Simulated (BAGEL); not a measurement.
# NEVPT2(4,5)/x2c-SVPall (DKH2, density fitting with AutoAux, 2 states averaged) run of BH (SMILES [BH])

We compute the energy of BH. 

The results are computed with BAGEL 1.2.2.

8 further runs of the same task are left out: 4 that didn't finish, 4 set aside as unsound or not needed.

**Experimental background.**

The sharpest test is rotational. For ¹¹BH in its ground state, X¹Σ⁺ (v=0), the J=1–0 transition lies at 708309.211 MHz with hyperfine structure removed, uncertain by 9 kHz [5]. It was measured by millimetre-wave spectroscopy with fluorescence detection, in a supersonic beam made by photodissociating diborane in argon [5]. The frequency is close to 2B₀, not B₀ itself.

The same work gives ground-state ¹¹B constants: a quadrupole coupling eq₀Q of −6.43 ± 0.05 MHz and a nuclear spin-rotation constant of 0.410 ± 0.005 MHz [5]. Both test a calculation to about 1%.

Constants for the excited A¹Π (v=0) state come from fitting six components to the optical R(0) line [5] and are much coarser. The ¹¹B quadrupole couplings are eq₀Q = 30 ± 6 MHz and eq₂Q = −27 ± 6 MHz [5], good only for a rough comparison, and the sign and size of eq₂Q depend on the convention used to define it. The nuclear spin–electron orbital constants are 108 ± 11 MHz for ¹¹B and 36 ± 5 MHz for ¹H [5].

Reference works give a bond length of 1.232 Å [4] or 1.233 Å [6], and a harmonic frequency ωₑ of 2366.9 cm⁻¹ [4]. The latter compares directly with a computed harmonic frequency, not with an observed fundamental.

The compiled thermochemistry is looser. The standard enthalpy of formation of the gas is given as 443 ± 8 kJ/mol [1]; an older figure is 449.61 kJ/mol at 298 K [2, 3], with 446.4 kJ/mol at 0 K [3]. The older 298 K figure falls within the uncertainty of the first, so these values cannot separate methods that differ by a few kJ/mol.

The compiled bond enthalpy at 298 K is 79 ± 1 kcal/mol [7], and the atomization energy is 79.1 kcal/mol [8]. Both are old and appear low, since later work gives about 82 kcal/mol.

Zero-point motion, absent from a static calculation, lowers the dissociation energy by roughly 3 kcal/mol and the rotational frequency by roughly 2%.

Sources

[1] a printed reference work, on thermochemical and electrochemical data tables
[2] a printed reference work, on thermochemical data of aluminium and boron compounds
[3] a printed reference work, on gas-phase heats of formation of small molecules
[4] a printed reference work, on ab initio calculations of small molecule properties
[5] "Vibrational branching ratios and hyperfine structure of $^{11}$BH and its suitability for laser cooling" (2014, arXiv:1404.6174)
[6] a printed reference work, on bond force constants and lengths of diatomic molecules
[7] a printed reference work, on ionic radii and diatomic bond strengths tables
[8] a printed reference work, on bond energies and atomization of binary compounds

This is context; the session makes no direct comparison.

## (1) The system as given

The species is BH (2 atoms), meant as a singlet with charge 0. As SMILES, `[BH]`. The bond length is the measured one.

Bond lengths: B1–H2 1.232 Å.

## (2) The energy at NEVPT2(4,5)/x2c-SVPall (DKH2, density fitting with AutoAux, 2 states averaged)

input.json reads:

```json
{ "bagel" : [

{
  "title" : "molecule",
  "basis" : "x2c-svpall.json",
  "df_basis" : "x2c-svpall-autoaux.json",
  "dkh" : "true",
  "geometry" : [
    { "atom" : "B", "xyz" : [  0.00000000,  0.00000000,  0.00000000 ] },
    { "atom" : "H", "xyz" : [  0.00000000,  0.00000000,  2.32889848 ] }
  ]
},
{
  "title" : "hf"
},
{
  "title" : "casscf",
  "nstate" : 2,
  "nact" : 5,
  "nclosed" : 1,
  "maxiter" : 200,
  "natocc" : "true",
  "canonical" : "true"
},
{
  "title" : "nevpt2",
  "nstate" : 2,
  "nact" : 5,
  "nclosed" : 1,
  "maxiter" : 200,
  "natocc" : "true",
  "canonical" : "true",
  "istate" : 0
}

]}
```

The basis set x2c-SVPall is read from a file made from the Basis Set Exchange's data (not shown).

The run is started by

```sh
$ BAGEL_NUM_THREADS=1 BAGEL input.json > input.out
```

The program printed:

```text
* using 1 threads per process

  ===============================================================
  ===============================================================

  *** Geometry ***

  { "atom" : "B", "xyz" : [      0.000000,      0.000000,      0.000000 ] },
  { "atom" : "H", "xyz" : [      0.000000,      0.000000,      2.328898 ] },

  Number of auxiliary basis functions:      136

  Since a DF basis is specified, we compute 2- and 3-index integrals:
    o Being stored without compression. Storage requirement is 0.000 GB

  Number of basis functions:       19
  Number of electrons      :        6

    * METHOD: MOLECULE                             0.01

  *** RHF ***

  === Nuclear Repulsion ===
     2.1469377231

      * DIIS with orbital gradients will be used.

  === RHF iteration (x2c-svpall.json) ===
      0        -25.09275268          0.01167316           0.00
      1        -25.10393662          0.00381697           0.00
      2        -25.10575296          0.00042438           0.00
      3        -25.10579164          0.00008625           0.00
      4        -25.10579338          0.00000935           0.00
      5        -25.10579340          0.00000084           0.00
      6        -25.10579340          0.00000013           0.00
      7        -25.10579340          0.00000001           0.00
      8        -25.10579340          0.00000000           0.00
    * SCF iteration converged.

    * Permanent dipole moment:
           (   -0.000000,     0.000000,    -0.711618) a.u.

    * METHOD: HF                                   0.01

  ---------------------------
      CASSCF calculation
  ---------------------------

    * nstate   :      2
    * nclosed  :      1
    * nact     :      5
    * nvirt    :     13
  === CASSCF iteration (x2c-svpall.json) ===

    * Using the second-order algorithm

      0  0       -25.12654260     1.48e-02      0.00
      0  1       -25.00207574     0.00e+00      0.00

      1  0       -25.14294106     3.36e-03      0.01
      1  1       -25.03793445     0.00e+00      0.01

      2  0       -25.14642638     1.11e-03      0.01
      2  1       -25.04232666     0.00e+00      0.01

      3  0       -25.14744148     4.40e-04      0.01
      3  1       -25.04207044     0.00e+00      0.01

      4  0       -25.14785221     1.72e-04      0.01
      4  1       -25.04177841     0.00e+00      0.01

      5  0       -25.14800917     6.62e-05      0.01
      5  1       -25.04163919     0.00e+00      0.01

      6  0       -25.14806870     2.54e-05      0.01
      6  1       -25.04158224     0.00e+00      0.01

      7  0       -25.14809126     9.67e-06      0.01
      7  1       -25.04156006     0.00e+00      0.01

      8  0       -25.14809980     3.68e-06      0.01
      8  1       -25.04155157     0.00e+00      0.01

      9  0       -25.14810304     1.40e-06      0.01
      9  1       -25.04154834     0.00e+00      0.01

     10  0       -25.14810427     5.30e-07      0.01
     10  1       -25.04154711     0.00e+00      0.01

     11  0       -25.14810474     2.01e-07      0.01
     11  1       -25.04154665     0.00e+00      0.01

     12  0       -25.14810491     7.62e-08      0.01
     12  1       -25.04154647     0.00e+00      0.01

     13  0       -25.14810498     2.88e-08      0.00
     13  1       -25.04154640     0.00e+00      0.00

     14  0       -25.14810501     1.09e-08      0.00
     14  1       -25.04154638     0.00e+00      0.00

     15  0       -25.14810501     4.14e-09      0.01
     15  1       -25.04154637     0.00e+00      0.01

    * Second-order optimization converged. *

     guess   0:   closed 11...                open .....
     guess   1:   closed 1....                open .11..

  === FCI iteration ===

      0  0       -25.10300969     1.90e-02      0.00
      0  1       -24.99849439     1.93e-02      0.00

      1  0       -25.14543222     5.55e-03      0.00
      1  1       -25.03869281     5.27e-03      0.00

      2  0       -25.14798747     1.14e-03      0.00
      2  1       -25.04143994     1.09e-03      0.00

      3  0       -25.14809889     2.61e-04      0.00
      3  1       -25.04154424     1.53e-04      0.00

      4  0       -25.14810486     4.08e-05      0.00
      4  1       -25.04154632     2.47e-05      0.00

      5  0       -25.14810501     7.72e-06      0.00
      5  1       -25.04154637     3.37e-06      0.00

      6  0       -25.14810501     1.91e-06      0.00
      6  1       -25.04154637     4.89e-07      0.00

      7  0       -25.14810501     3.22e-07      0.00
      7  1       -25.04154637     4.80e-08      0.00

      8  0       -25.14810501     5.47e-08      0.00
      8  1       -25.04154637     2.87e-09      0.00

      9  0       -25.14810501     5.96e-09      0.00
      9  1       -25.04154637     1.05e-10      0.00

     10  0       -25.14810501     5.21e-10      0.00
     10  1 *     -25.04154637     4.05e-15      0.00

     11  0 *     -25.14810501     6.07e-11      0.00
     11  1 *     -25.04154637     3.92e-15      0.00

     * ci vector, state   0, <S^2> = 0.0000
       22...     0.9624342226
       2..2.    -0.1736962476
       2.2..    -0.0984049136
       ab.2.    -0.0716125023
       ba.2.    -0.0716125023
       .22..    -0.0649497843
       ba2..    -0.0611180518
       ab2..    -0.0611180518
       2...2    -0.0564323402
       .2..2    -0.0512869621

     * ci vector, state   1, <S^2> = 0.0000
       2ab..     0.6844687757
       2ba..     0.6844687757
       b2a..    -0.0996403123
       a2b..    -0.0996403123
       abb.a    -0.0828938032
       baa.b    -0.0828938032
       b.a2.    -0.0645281229
       a.b2.    -0.0645281229

    * METHOD: CASSCF                               0.09

    * freezing 1 orbital

  === DF-NEVPT2 calculation ===

    * 3-index integral transformation done
    * assembly done

      NEVPT2 state 0 correlation energy:   -0.0322340519      0.00

          (+0)      0.0000000000
          (+0)'     0.0000000000
          (+1)      0.0000000000
          (+1)'     0.0000000000
          (+2)      0.0000000000
          (-1)      0.0000000000
          (-1)'    -0.0174526114
          (-2)     -0.0147814405

      NEVPT2 state 0 total energy:        -25.1803390667

    * METHOD: NEVPT2                               0.03

  ===============================================================
```

Run time: 0.44 s. Hardware: 1 thread of Intel Xeon 6975P-C (Granite Rapids), shared host; peak memory 0.15 GiB.

## (3) What came out

At NEVPT2(4,5)/x2c-SVPall (DKH2, density fitting with AutoAux, 2 states averaged):

| quantity | value |
| --- | --- |
| energy of root 0 | -25.18034 Eh |
